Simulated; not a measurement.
# SiMo3: a test of stability by relaxation, part 2 of 3

The task, for SiMo3: break the symmetry and see whether a relaxation comes back.

DFT PBEsol, scalar-relativistic, plane waves, PAW. Earlier steps stand in the parts before.

## (5) Relaxation of the disturbed structure

Input file input.yaml:

```yaml
crystal:
  lattice:
    - [4.8615851673, 0.0, 0.0]
    - [0.0, 4.8615851673, 0.0]
    - [0.0, 0.0, 4.8615851673]
  atoms:
    - { symbol: Si, position: [-0.0073747222, 0.0015051426, -0.0069175453] }
    - { symbol: Si, position: [0.4944612729, 0.5040112965, 0.4959099905] }
    - { symbol: Mo, position: [0.2354905307, 0.0117033256, 0.498048185] }
    - { symbol: Mo, position: [0.4907544819, 0.7483758197, 0.0049698576] }
    - { symbol: Mo, position: [0.7679125746, 0.0039825151, 0.5131869078] }
    - { symbol: Mo, position: [0.5103877931, 0.2556013597, -0.0043405927] }
    - { symbol: Mo, position: [-0.0151983643, 0.4871379114, 0.7566658198] }
    - { symbol: Mo, position: [0.0235664333, 0.4876826293, 0.2424773773] }
basis:
  ecutwfc: 420
kpoints:
  mp_grid: { grid: [8, 8, 8] }
hamiltonian:
  xc: pbesol
scf:
  occupations: { method: gaussian, width: 0.15 }
output:
  forces: true
  stress: true
  eigenvalues: true
relax:
  adjacent_minimum: "off"
  f_tol: 0.01
  max_steps: 80
  cell: { stress_tol: 0.1 }
```

Started as:

```console
$ dft run input.yaml --threads 2 --pin off --max-ram 5120MiB --backend cpu --events-out ev --progress --plain --runs-dir out
```

What it wrote:

```text
Warning: RAYON_NUM_THREADS=2 ignored (pool sized by the plan → 2); use --threads N
Engine: dft, aarch64-unknown-linux-gnu
Pseudopotentials: kind: paw
Pseudopotential: Si, paw, valence charge 4, recommended cutoff 420 eV (normal), Si.paw
Pseudopotential: Mo, paw, valence charge 14, recommended cutoff 420 eV (normal), Mo.paw
Functional definition: PBEsol
  exchange = pbesol_x
  correlation = pbesol_c
Crystal: 8 atoms, lattice volume = 114.904 Å³
Basis set: ecut = 420 eV, 2205 PW (Γ), exchange–correlation on 72×72×72 points (8 copies of the dense FFT grid, shifted against one another)
Bands: 56, of which v1, the nominal top of the filled ones, is band 46 counted from 1 (45 counted from 0)
Symmetry: 1 space group operations
Space group: P1 (ITA 1), of the structure as read, at distance tolerance 4.9e-5 Å
k-points: 260 of 512 (time reversal used)
Non-local potential: Si, projectors of the file, l = 0: 2, l = 1: 2, l = 2: 2
Non-local potential: Mo, projectors of the file, l = 0: 3, l = 1: 2, l = 2: 2, l = 3: 1
PAW form: soft (Blöchl's): semilocal exchange-correlation on the pseudo side does not see the compensation charge
PAW frozen core: Si, regenerated for the run's functional, and the local potential with it (the file was generated under x = pbe(κ = 0.804, μ = 0.2195149727645171), c = pbe(β = 0.06672455060314922))
PAW frozen core: Mo, regenerated for the run's functional, and the local potential with it (the file was generated under x = pbe(κ = 0.804, μ = 0.2195149727645171), c = pbe(β = 0.06672455060314922))
PAW one-centre angular grid: Si, 110 points (default); XC on 64 Gauss nodes
PAW one-centre angular grid: Mo, 590 points (default); XC on 64 Gauss nodes
Initial density: superposition of atomic densities (neutral atoms: chi_scale 0, normalization atom), corrected by the library's trained network
Initial wavefunctions: pseudopotential atomic-orbital guess
Functional: x = pbesol(κ = 0.804, μ = 0.12345679012345678), c = pbesol(β = 0.046)
SCF iter   1: F=—  HF=-30630.185625 eV  |F-HF|=—  |Δ(HF+E_count)|=         —  Δρ=6.04e-3  dr2=2.75e-2  ethr=1.77e-3  ⟨swp⟩=5.2  Hψ=50065  notcnv=0
preconditioner: auto → Kerker (q_TF=auto, 2.629 Å⁻¹)  [metal: Δε(μ)=0.005 eV  Ē_g=5.398 eV  σ=0.150 eV  W_gap=0.02  n_scr=32 (ndim 8)  ℏωp=23.0 eV  f_vac=0.000  D(μ)=3.99/eV (n_scr^D=26)]
SCF iter   2: F=—  HF=-30630.180780 eV  |F-HF|=—  |Δ(HF+E_count)|=   4.84e-3  Δρ=3.23e-3  dr2=7.78e-3  ethr=2.99e-5  ⟨swp⟩=2.6  Hψ=26852  notcnv=0
SCF iter   3: F=—  HF=-30630.178974 eV  |F-HF|=—  |Δ(HF+E_count)|=   1.81e-3  Δρ=4.07e-4  dr2=1.94e-4  ethr=8.45e-6  ⟨swp⟩=2.6  Hψ=23253  notcnv=0
SCF iter   4: F=—  HF=-30630.178934 eV  |F-HF|=—  |Δ(HF+E_count)|=   4.01e-5  Δρ=5.85e-5  dr2=4.89e-6  ethr=2.10e-7  ⟨swp⟩=2.0  Hψ=19612  notcnv=0
SCF iter   5: F=—  HF=-30630.178919 eV  |F-HF|=—  |Δ(HF+E_count)|=   1.41e-5  Δρ=1.28e-5  dr2=1.61e-7  ethr=5.32e-9  ⟨swp⟩=2.0  Hψ=21613  notcnv=0
SCF iter   6: F=-30630.178919 eV  HF=-30630.178919 eV  |F-HF|=2.83e-9  |Δ(HF+E_count)|=   3.24e-8  Δρ=2.01e-6  dr2=5.12e-9  ethr=1.09e-10  ⟨swp⟩=8.5  Hψ=54656  notcnv=0
SCF 1 converged in 6 iterations: F = -30630.178919 eV  dr2 = 5.12e-9
relax step   1: F+E_penalty+E_count = -30630.17891939 eV  Δ(F+E_penalty+E_count) = +0.000e0 eV  max|allowed force component| = 2.700e0 eV/Å  Δτ_max = 0.0000 Å  P = +2.795 GPa  Ω = 114.904 Å³  (6 SCF iters, dr2 threshold 1.00e-7 eV, accepted)
Crystal: 8 atoms, lattice volume = 114.391 Å³
Basis set: ecut = 420 eV, 2237 PW (Γ), exchange–correlation on 72×72×72 points (8 copies of the dense FFT grid, shifted against one another)
Initial density: handed on by an earlier stage of this run
Initial wavefunctions: those handed on with the density
iter 1 solved again at ethr=4.58e-4 eV; its pass at ethr=3.10e-3 eV (dr2=4.21e-1 eV) is discarded
SCF iter   1: F=—  HF=-30630.746727 eV  |F-HF|=—  |Δ(HF+E_count)|=         —  Δρ=1.95e-2  dr2=4.25e-1  ethr=4.58e-4  ⟨swp⟩=1.0  Hψ=73179  notcnv=0
preconditioner: auto → Kerker (q_TF=auto, 2.631 Å⁻¹)  [metal: Δε(μ)=0.003 eV  Ē_g=5.410 eV  σ=0.150 eV  W_gap=0.01  n_scr=32 (ndim 8)  ℏωp=23.0 eV  f_vac=0.000  D(μ)=4.14/eV (n_scr^D=26)]
SCF iter   2: F=—  HF=-30630.689864 eV  |F-HF|=—  |Δ(HF+E_count)|=   5.69e-2  Δρ=1.16e-2  dr2=1.68e-1  ethr=4.58e-4  ⟨swp⟩=1.0  Hψ=14560  notcnv=0
SCF iter   3: F=—  HF=-30630.650038 eV  |F-HF|=—  |Δ(HF+E_count)|=   3.98e-2  Δρ=1.24e-3  dr2=2.70e-3  ethr=1.83e-4  ⟨swp⟩=2.0  Hψ=20169  notcnv=0
SCF iter   4: F=—  HF=-30630.649329 eV  |F-HF|=—  |Δ(HF+E_count)|=   7.09e-4  Δρ=2.41e-4  dr2=6.30e-5  ethr=2.93e-6  ⟨swp⟩=2.0  Hψ=20341  notcnv=0
SCF iter   5: F=—  HF=-30630.649279 eV  |F-HF|=—  |Δ(HF+E_count)|=   5.06e-5  Δρ=3.52e-5  dr2=1.87e-6  ethr=6.85e-8  ⟨swp⟩=2.0  Hψ=20162  notcnv=0
SCF iter   6: F=-30630.649278 eV  HF=-30630.649278 eV  |F-HF|=3.14e-8  |Δ(HF+E_count)|=   4.24e-7  Δρ=7.66e-6  dr2=6.17e-8  ethr=8.70e-10  ⟨swp⟩=6.9  Hψ=56254  notcnv=0
SCF 2 converged in 6 iterations: F = -30630.649278 eV  dr2 = 6.17e-8
relax step   2: F+E_penalty+E_count = -30630.64927818 eV  Δ(F+E_penalty+E_count) = -4.704e-1 eV  max|allowed force component| = 8.175e-1 eV/Å  Δτ_max = 0.1975 Å  P = +1.782 GPa  Ω = 114.391 Å³  energy of the carried Pulay correction = +1.039e-4 eV  (6 SCF iters, dr2 threshold 8.00e-7 eV, accepted)
Crystal: 8 atoms, lattice volume = 115.020 Å³
Basis set: ecut = 420 eV, 2267 PW (Γ), exchange–correlation on 72×72×72 points (8 copies of the dense FFT grid, shifted against one another)
iter 1 solved again at ethr=6.28e-5 eV; its pass at ethr=3.10e-3 eV (dr2=5.78e-2 eV) is discarded
SCF iter   1: F=—  HF=-30630.796370 eV  |F-HF|=—  |Δ(HF+E_count)|=         —  Δρ=7.14e-3  dr2=5.76e-2  ethr=6.28e-5  ⟨swp⟩=1.1  Hψ=65580  notcnv=0
preconditioner: auto → Kerker (q_TF=auto, 2.629 Å⁻¹)  [metal: Δε(μ)=0.001 eV  Ē_g=5.370 eV  σ=0.150 eV  W_gap=0.00  n_scr=32 (ndim 8)  ℏωp=23.0 eV  f_vac=0.000  D(μ)=4.15/eV (n_scr^D=26)]
SCF iter   2: F=—  HF=-30630.788377 eV  |F-HF|=—  |Δ(HF+E_count)|=   7.99e-3  Δρ=4.28e-3  dr2=2.30e-2  ethr=6.26e-5  ⟨swp⟩=1.0  Hψ=14560  notcnv=0
SCF iter   3: F=—  HF=-30630.782727 eV  |F-HF|=—  |Δ(HF+E_count)|=   5.65e-3  Δρ=4.64e-4  dr2=4.06e-4  ethr=2.50e-5  ⟨swp⟩=2.0  Hψ=20094  notcnv=0
SCF iter   4: F=—  HF=-30630.782561 eV  |F-HF|=—  |Δ(HF+E_count)|=   1.66e-4  Δρ=9.26e-5  dr2=7.19e-6  ethr=4.41e-7  ⟨swp⟩=2.0  Hψ=20328  notcnv=0
iter 5 did not close the SCF: its close was put off for the readings that it lacked (scf_convergence_deferred on its scf_iter line)
SCF iter   5: F=-30630.782560 eV  HF=-30630.782560 eV  |F-HF|=2.06e-7  |Δ(HF+E_count)|=   1.39e-6  Δρ=1.40e-5  dr2=2.97e-7  ethr=7.81e-9  ⟨swp⟩=2.0  Hψ=19771  notcnv=0
SCF iter   6: F=-30630.782560 eV  HF=-30630.782560 eV  |F-HF|=5.94e-9  |Δ(HF+E_count)|=   7.41e-8  Δρ=3.11e-6  dr2=1.12e-8  ethr=3.23e-10  ⟨swp⟩=3.7  Hψ=54288  notcnv=0
SCF 3 converged in 6 iterations: F = -30630.782560 eV  dr2 = 1.12e-8
relax step   3: F+E_penalty+E_count = -30630.78255964 eV  Δ(F+E_penalty+E_count) = -1.333e-1 eV  max|allowed force component| = 1.477e-2 eV/Å  Δτ_max = 0.0639 Å  P = -0.243 GPa  Ω = 115.020 Å³  energy of the carried Pulay correction = -2.360e-5 eV  (6 SCF iters, dr2 threshold 8.00e-7 eV, accepted)
Crystal: 8 atoms, lattice volume = 114.907 Å³
iter 1 solved again at ethr=5.37e-8 eV; its pass at ethr=3.10e-3 eV (dr2=4.94e-5 eV) is discarded
SCF iter   1: F=—  HF=-30630.783090 eV  |F-HF|=—  |Δ(HF+E_count)|=         —  Δρ=2.85e-4  dr2=4.88e-5  ethr=5.37e-8  ⟨swp⟩=3.2  Hψ=69970  notcnv=0
preconditioner: auto → Kerker (q_TF=auto, 2.629 Å⁻¹)  [metal: Δε(μ)=0.024 eV  Ē_g=5.375 eV  σ=0.150 eV  W_gap=0.09  n_scr=32 (ndim 8)  ℏωp=23.0 eV  f_vac=0.000  D(μ)=4.15/eV (n_scr^D=26)]
SCF iter   2: F=—  HF=-30630.783028 eV  |F-HF|=—  |Δ(HF+E_count)|=   6.19e-5  Δρ=1.61e-4  dr2=1.67e-5  ethr=5.30e-8  ⟨swp⟩=1.0  Hψ=14560  notcnv=0
iter 3 did not close the SCF: its close was put off for the readings that it lacked (scf_convergence_deferred on its scf_iter line)
SCF iter   3: F=-30630.783024 eV  HF=-30630.783024 eV  |F-HF|=7.80e-8  |Δ(HF+E_count)|=   3.65e-6  Δρ=1.42e-5  dr2=1.82e-7  ethr=1.81e-8  ⟨swp⟩=2.0  Hψ=19107  notcnv=0
iter 4 did not close the SCF: its close was put off for the readings that it lacked (scf_convergence_deferred on its scf_iter line)
SCF iter   4: F=-30630.783024 eV  HF=-30630.783024 eV  |F-HF|=2.96e-9  |Δ(HF+E_count)|=   2.46e-8  Δρ=2.47e-6  dr2=5.78e-9  ethr=1.98e-10  ⟨swp⟩=2.0  Hψ=20339  notcnv=0
iter 5 did not close the SCF: its close was put off for the readings that it lacked (scf_convergence_deferred on its scf_iter line)
SCF iter   5: F=-30630.783024 eV  HF=-30630.783024 eV  |F-HF|=1.09e-10  |Δ(HF+E_count)|=  9.28e-10  Δρ=3.73e-7  dr2=1.73e-10  ethr=6.29e-12  ⟨swp⟩=2.1  Hψ=20505  notcnv=0
SCF iter   6: F=-30630.783024 eV  HF=-30630.783024 eV  |F-HF|=7.28e-12  |Δ(HF+E_count)|=  3.64e-11  Δρ=7.04e-8  dr2=5.62e-12  ethr=1.00e-12  ⟨swp⟩=1.1  Hψ=30270  notcnv=0
SCF 4 converged in 6 iterations: F = -30630.783024 eV  dr2 = 5.62e-12
relax step   4: F+E_penalty+E_count = -30630.78302413 eV  Δ(F+E_penalty+E_count) = -4.645e-4 eV  max|allowed force component| = 8.677e-4 eV/Å  Δτ_max = 0.0010 Å  P = +0.020 GPa  Ω = 114.907 Å³  energy of the carried Pulay correction = -6.487e-7 eV  (6 SCF iters, dr2 threshold 8.00e-7 eV, accepted)
Initial wavefunctions: pseudopotential atomic-orbital guess (no wavefunctions were taken with the density)
iter 1 solved again at ethr=3.99e-8 eV; its pass at ethr=3.10e-3 eV (dr2=3.67e-5 eV) is discarded
SCF iter   1: F=—  HF=-30630.783080 eV  |F-HF|=—  |Δ(HF+E_count)|=         —  Δρ=7.22e-7  dr2=4.17e-10  ethr=3.99e-8  ⟨swp⟩=4.0  Hψ=92161  notcnv=0
eigensolver tolerance schedule: the retry pair's looser diagonalisation over-reported the residual by 87995.71 of it (diagonalisation noise at an unbounded share of the residual, at the tolerance the schedule requests for it); recorded, not acted on — ethr = c·dr2/N_el stays at c = 1.0e-1
preconditioner: auto → Kerker (q_TF=auto, 2.629 Å⁻¹)  [metal: Δε(μ)=0.025 eV  Ē_g=5.375 eV  σ=0.150 eV  W_gap=0.09  n_scr=32 (ndim 8)  ℏωp=23.0 eV  f_vac=0.000  D(μ)=4.15/eV (n_scr^D=26)]
SCF iter   2: F=—  HF=-30630.783024 eV  |F-HF|=—  |Δ(HF+E_count)|=   5.59e-5  Δρ=3.53e-7  dr2=1.10e-10  ethr=1.00e-12  ⟨swp⟩=3.4  Hψ=35991  notcnv=0
iter 3 did not close the SCF: its close was put off for the readings that it lacked (scf_convergence_deferred on its scf_iter line)
SCF iter   3: F=-30630.783024 eV  HF=-30630.783024 eV  |F-HF|=2.91e-11  |Δ(HF+E_count)|=  1.09e-11  Δρ=2.36e-7  dr2=4.80e-11  ethr=1.00e-12  ⟨swp⟩=1.0  Hψ=14560  notcnv=0
iter 4 did not close the SCF: its close was put off for the readings that it lacked (scf_convergence_deferred on its scf_iter line)
SCF iter   4: F=-30630.783024 eV  HF=-30630.783024 eV  |F-HF|=7.28e-12  |Δ(HF+E_count)|=  1.09e-11  Δρ=9.40e-8  dr2=8.00e-12  ethr=1.00e-12  ⟨swp⟩=1.0  Hψ=14560  notcnv=0
iter 5 did not close the SCF: its close was put off for the readings that it lacked (scf_convergence_deferred on its scf_iter line)
SCF iter   5: F=-30630.783024 eV  HF=-30630.783024 eV  |F-HF|=0.00e0  |Δ(HF+E_count)|=    0.00e0  Δρ=3.96e-8  dr2=1.44e-12  ethr=1.00e-12  ⟨swp⟩=1.0  Hψ=14560  notcnv=0
iter 6 did not close the SCF: its close was put off for the readings that it lacked (scf_convergence_deferred on its scf_iter line)
SCF iter   6: F=-30630.783024 eV  HF=-30630.783024 eV  |F-HF|=3.64e-12  |Δ(HF+E_count)|=  3.64e-12  Δρ=2.37e-8  dr2=4.88e-13  ethr=1.00e-12  ⟨swp⟩=1.0  Hψ=14560  notcnv=0
SCF iter   7: F=-30630.783024 eV  HF=-30630.783024 eV  |F-HF|=1.09e-11  |Δ(HF+E_count)|=  3.64e-12  Δρ=9.53e-9  dr2=6.61e-14  ethr=1.00e-12  ⟨swp⟩=1.0  Hψ=30160  notcnv=0
SCF 5 converged in 7 iterations: F = -30630.783024 eV  dr2 = 6.61e-14
relax step   5: F+E_penalty+E_count = -30630.78302413 eV  Δ(F+E_penalty+E_count) = +0.000e0 eV  max|allowed force component| = 8.676e-4 eV/Å  Δτ_max = 0.0000 Å  P = +0.020 GPa  Ω = 114.907 Å³  stress off target by 2.60e-2 GPa  SCF on the basis re-selected at this cell (its energy is not comparable with the rows above)  (7 SCF iters)
basis re-selected at this cell: Δ(F+E_penalty+E_count) = +0.000e0 eV, ΔP = +0.000 GPa vs the last step (what re-selecting the basis moved, of the pressure what is left beyond the Pulay correction that the steps carried, after the strain that the cell walked since its last selection, with what the two solves' SCF thresholds leave and, on support functions, any second-order correction that the steps lacked; it is no measure of the basis error at this ecutwfc). This SCF's stress stands 2.60e-2 GPa from its target on what of the cell is left free (relax.cell.stress_tol is 1.00e-1 GPa) and its largest allowed force component is 8.68e-4 eV/Å (relax.f_tol is 1.00e-2 eV/Å): within both
SCF converged after 7 iterations
Free energy (F): -30630.783024 eV
Harris-Foulkes:  -30630.783024 eV  (|F-HF|=1.09e-11)
Internal energy: -30630.736386 eV  (E = F + TS)
E sigma→0 (E₀):  -30630.759705 eV
Entropy (-TS):   -0.046638 eV (-5.830 meV/atom)
Fermi energy:    20.009445 eV
--- Per-component energies (eV) ---
  E_band       = -319.039384
  E_kinetic    = 2749.778352
  E_local      = -5454.940562  (includes V_loc(G=0)·N_el)
  E_nonlocal   = 920.567622
  E_hartree    = 1910.247498
  E_xc         = -1212.367913
  E_vxc        = -1475.991701  (∫ρ·V_xc dr)
  E_paw        = -19863.104892  (= ΣΔE_a)
  E_vpaw       = -878.948324  (= ΣTr[D̂ρ^β])
  E_aug_tail   = 0.000249  (compensation charges beyond the density's cutoff)
  E_ewald      = -9682.235657
  E_core_change = 1.318917  (= ΣΔE_core)
  E_smearing   = -0.046638  (= −TS)
  E_closure    = 0.000000  (closes the sum)
  Σ components = -30630.783024   (vs F -30630.783024, Δ=0.00e0)
--- Forces (eV/Å), atoms counted from 1 ---
  atom   1  Si    -0.00002298    -0.00007711     0.00012003
  atom   2  Si     0.00003451     0.00007178    -0.00002166
  atom   3  Mo     0.00058555    -0.00012220    -0.00013057
  atom   4  Mo     0.00012707    -0.00060459     0.00001081
  atom   5  Mo    -0.00050807     0.00002989     0.00019507
  atom   6  Mo    -0.00012496     0.00050302    -0.00001322
  atom   7  Mo    -0.00015219    -0.00003101     0.00070717
  atom   8  Mo     0.00006108     0.00023023    -0.00086763
  max |Σ_I F_I| component: 1.97e-9 eV/Å
--- Stress (GPa, compression-positive) ---
        0.025384      -0.000652      -0.002254
       -0.000652       0.018186       0.000901
       -0.002254       0.000901       0.015725
  P = ⅓ Tr σ = 0.0198 GPa (0.198 kbar)
--- Band table (eV; the first three rows and the last of 260) ---
  k-point 0: bands = ["-41.1869", "-41.0617", "-41.0617", "-40.7105", "-40.7105", "-40.7105", "-16.5028", "-16.5026", "-16.2865", "-15.4695", "-15.4694", "-15.4694", "-14.9406", "-14.9406", "-14.9406", "-14.9085", "-14.9084", "-14.9084", "-14.7734", "-14.7734", "-14.7734", "-13.9796", "-13.9795", "-13.9794", "9.3801", "11.0128", "14.5160", "14.5161", "14.5161", "14.9802", "14.9803", "14.9804", "15.2890", "15.2891", "15.7536", "16.9319", "16.9647", "16.9648", "16.9651", "17.7752", "17.7753", "17.7754", "18.3991", "18.3993", "21.2790", "21.2790", "21.2792", "22.1362", "22.4368", "22.4369", "22.7027", "22.7030", "22.7030", "22.7825", "22.7826", "22.7826"]
  k-point 1: bands = ["-41.1792", "-41.0653", "-41.0518", "-40.7257", "-40.7105", "-40.7105", "-16.4997", "-16.4581", "-16.2559", "-15.4668", "-15.4667", "-15.4446", "-14.9765", "-14.9765", "-14.9343", "-14.9283", "-14.8677", "-14.8677", "-14.7810", "-14.7810", "-14.7798", "-14.0833", "-13.9798", "-13.9797", "9.4851", "10.9745", "14.5689", "14.5689", "14.6378", "14.7272", "15.0467", "15.0468", "15.2249", "15.6155", "15.8833", "16.6713", "16.8301", "16.8303", "16.9778", "17.7664", "17.9127", "17.9128", "18.4655", "18.4944", "21.0410", "21.1740", "21.1741", "22.1442", "22.2608", "22.3112", "22.5478", "22.5480", "22.5827", "22.6951", "22.6954", "22.8727"]
  k-point 2: bands = ["-41.1598", "-41.0758", "-41.0210", "-40.7683", "-40.7105", "-40.7105", "-16.4904", "-16.4208", "-16.0732", "-15.4607", "-15.4607", "-15.3766", "-15.0106", "-15.0106", "-14.9852", "-14.9164", "-14.8244", "-14.8243", "-14.7982", "-14.7968", "-14.7968", "-14.3728", "-13.9804", "-13.9803", "9.7741", "10.8829", "14.1644", "14.7115", "14.7116", "14.8634", "15.1910", "15.1910", "15.3643", "15.9340", "16.2454", "16.4453", "16.6883", "16.6885", "17.1063", "17.7283", "18.0093", "18.0094", "18.5295", "18.6540", "20.2831", "20.9745", "20.9746", "21.7958", "21.9626", "22.1071", "22.1636", "22.1638", "22.6043", "22.6079", "22.6082", "23.0683"]
  k-point 259: bands = ["-40.9109", "-40.9109", "-40.9109", "-40.9108", "-40.9108", "-40.9108", "-15.3710", "-15.3710", "-15.3534", "-15.3534", "-15.3533", "-15.3532", "-15.3531", "-15.3531", "-14.9407", "-14.9407", "-14.9406", "-14.9406", "-14.9406", "-14.9405", "-14.8582", "-14.8582", "-14.8581", "-14.8581", "11.3570", "11.3570", "15.1429", "15.1429", "15.1430", "15.1430", "15.1430", "15.1431", "16.7750", "16.7751", "16.7751", "16.7753", "16.7753", "16.7753", "18.1889", "18.1889", "18.1891", "18.1892", "18.8013", "18.8014", "18.8014", "18.8015", "18.8016", "18.8016", "21.3012", "21.3012", "21.3012", "21.3014", "21.3015", "21.3016", "22.2949", "22.2949"]
--- Relaxed structure (4 steps of the walk, 4 accepted, 1 SCFs on fresh bases) ---
  F+E_penalty+E_count = -30630.78302413 eV   max|allowed force component| = 8.676e-4 eV/Å   (the final SCF, on the basis selected at the relaxed cell)
  cell:  # Å, volume = 114.9068 Å³
    - [4.861551961494936, 1.3374756264137208e-5, 4.670927049506887e-5]
    - [1.3374756264137208e-5, 4.86165376099111, -1.8842175101598403e-5]
    - [4.670927049506887e-5, -1.8842175101598403e-5, 4.861685595030432]
  atoms:
    - { symbol: Si, position: [5.399017805943484e-7, 7.457838427854743e-7, -2.9860883701155912e-6] }
    - { symbol: Si, position: [0.4999996913015173, 0.4999987977178307, 0.5000005886397979] }
    - { symbol: Mo, position: [0.24999529172277715, 1.1318385657626023e-6, 0.5000013014736405] }
    - { symbol: Mo, position: [0.4999983971338837, 0.7500053398848519, -1.232021364425661e-7] }
    - { symbol: Mo, position: [0.7500025500217431, -1.0214584509021504e-6, 0.49999641049066545] }
    - { symbol: Mo, position: [0.5000021992227623, 0.24999750125544615, 1.912205389670911e-7] }
    - { symbol: Mo, position: [2.2824172211854384e-6, 0.5000006574560315, 0.7499970121711734] }
    - { symbol: Mo, position: [-9.517216852376683e-7, 0.4999968474218823, 0.25000760529469096] }
```

It took 6.6 min on 2 threads of Arm Neoverse V2, shared host; peak memory 1.3 GiB.

The steps of the relaxation:

| step | E - E(step 1) (eV/cell) | largest force component (eV/Å) | pressure (GPa) | volume (Å³) |
| --- | --- | --- | --- | --- |
| 1 | 0.0000 | 2.6998 | 2.79 | 114.90 |
| 2 | -0.4704 | 0.8175 | 1.78 | 114.39 |
| 3 | -0.6036 | 0.0148 | -0.24 | 115.02 |
| 4 | -0.6041 | 0.0009 | 0.02 | 114.91 |
| 5 | -0.6041 | 0.0009 | 0.02 | 114.91 |

Step 1 is the start. Step 5 repeats the geometry before it on a plane-wave basis chosen anew for that cell, so its energy need not be comparable with the rows above.

|  | before | after | change |
| --- | --- | --- | --- |
| a (Å) | 4.862 | 4.862 | 0.0 % |
| b (Å) | 4.862 | 4.862 | 0.0 % |
| c (Å) | 4.862 | 4.862 | 0.0 % |
| volume (Å³/atom) | 14.36 | 14.36 | 0.0 % |
| shortest distance (Å) | 2.275 | 2.431 | +6.9 % |
| space group (0.01 Å) | P1 | Pm-3n | changed |

## (6) The disturbance

All atoms moved at random, sigma 0.4 Å a component. Displacements in the unstrained cell, with the mean shift removed:

```csv
atom,ux (Å),uy (Å),uz (Å)
Si1,-0.349,0.161,0.644
Si2,0.049,-0.394,-0.145
Mo3,0.334,0.658,-0.158
Mo4,0.225,-0.082,-0.745
Mo5,-0.430,-0.513,-0.488
Mo6,-0.207,-0.292,0.520
Mo7,0.288,0.529,-0.330
Mo8,0.091,-0.066,0.702
```

[end of part 2 of 3]
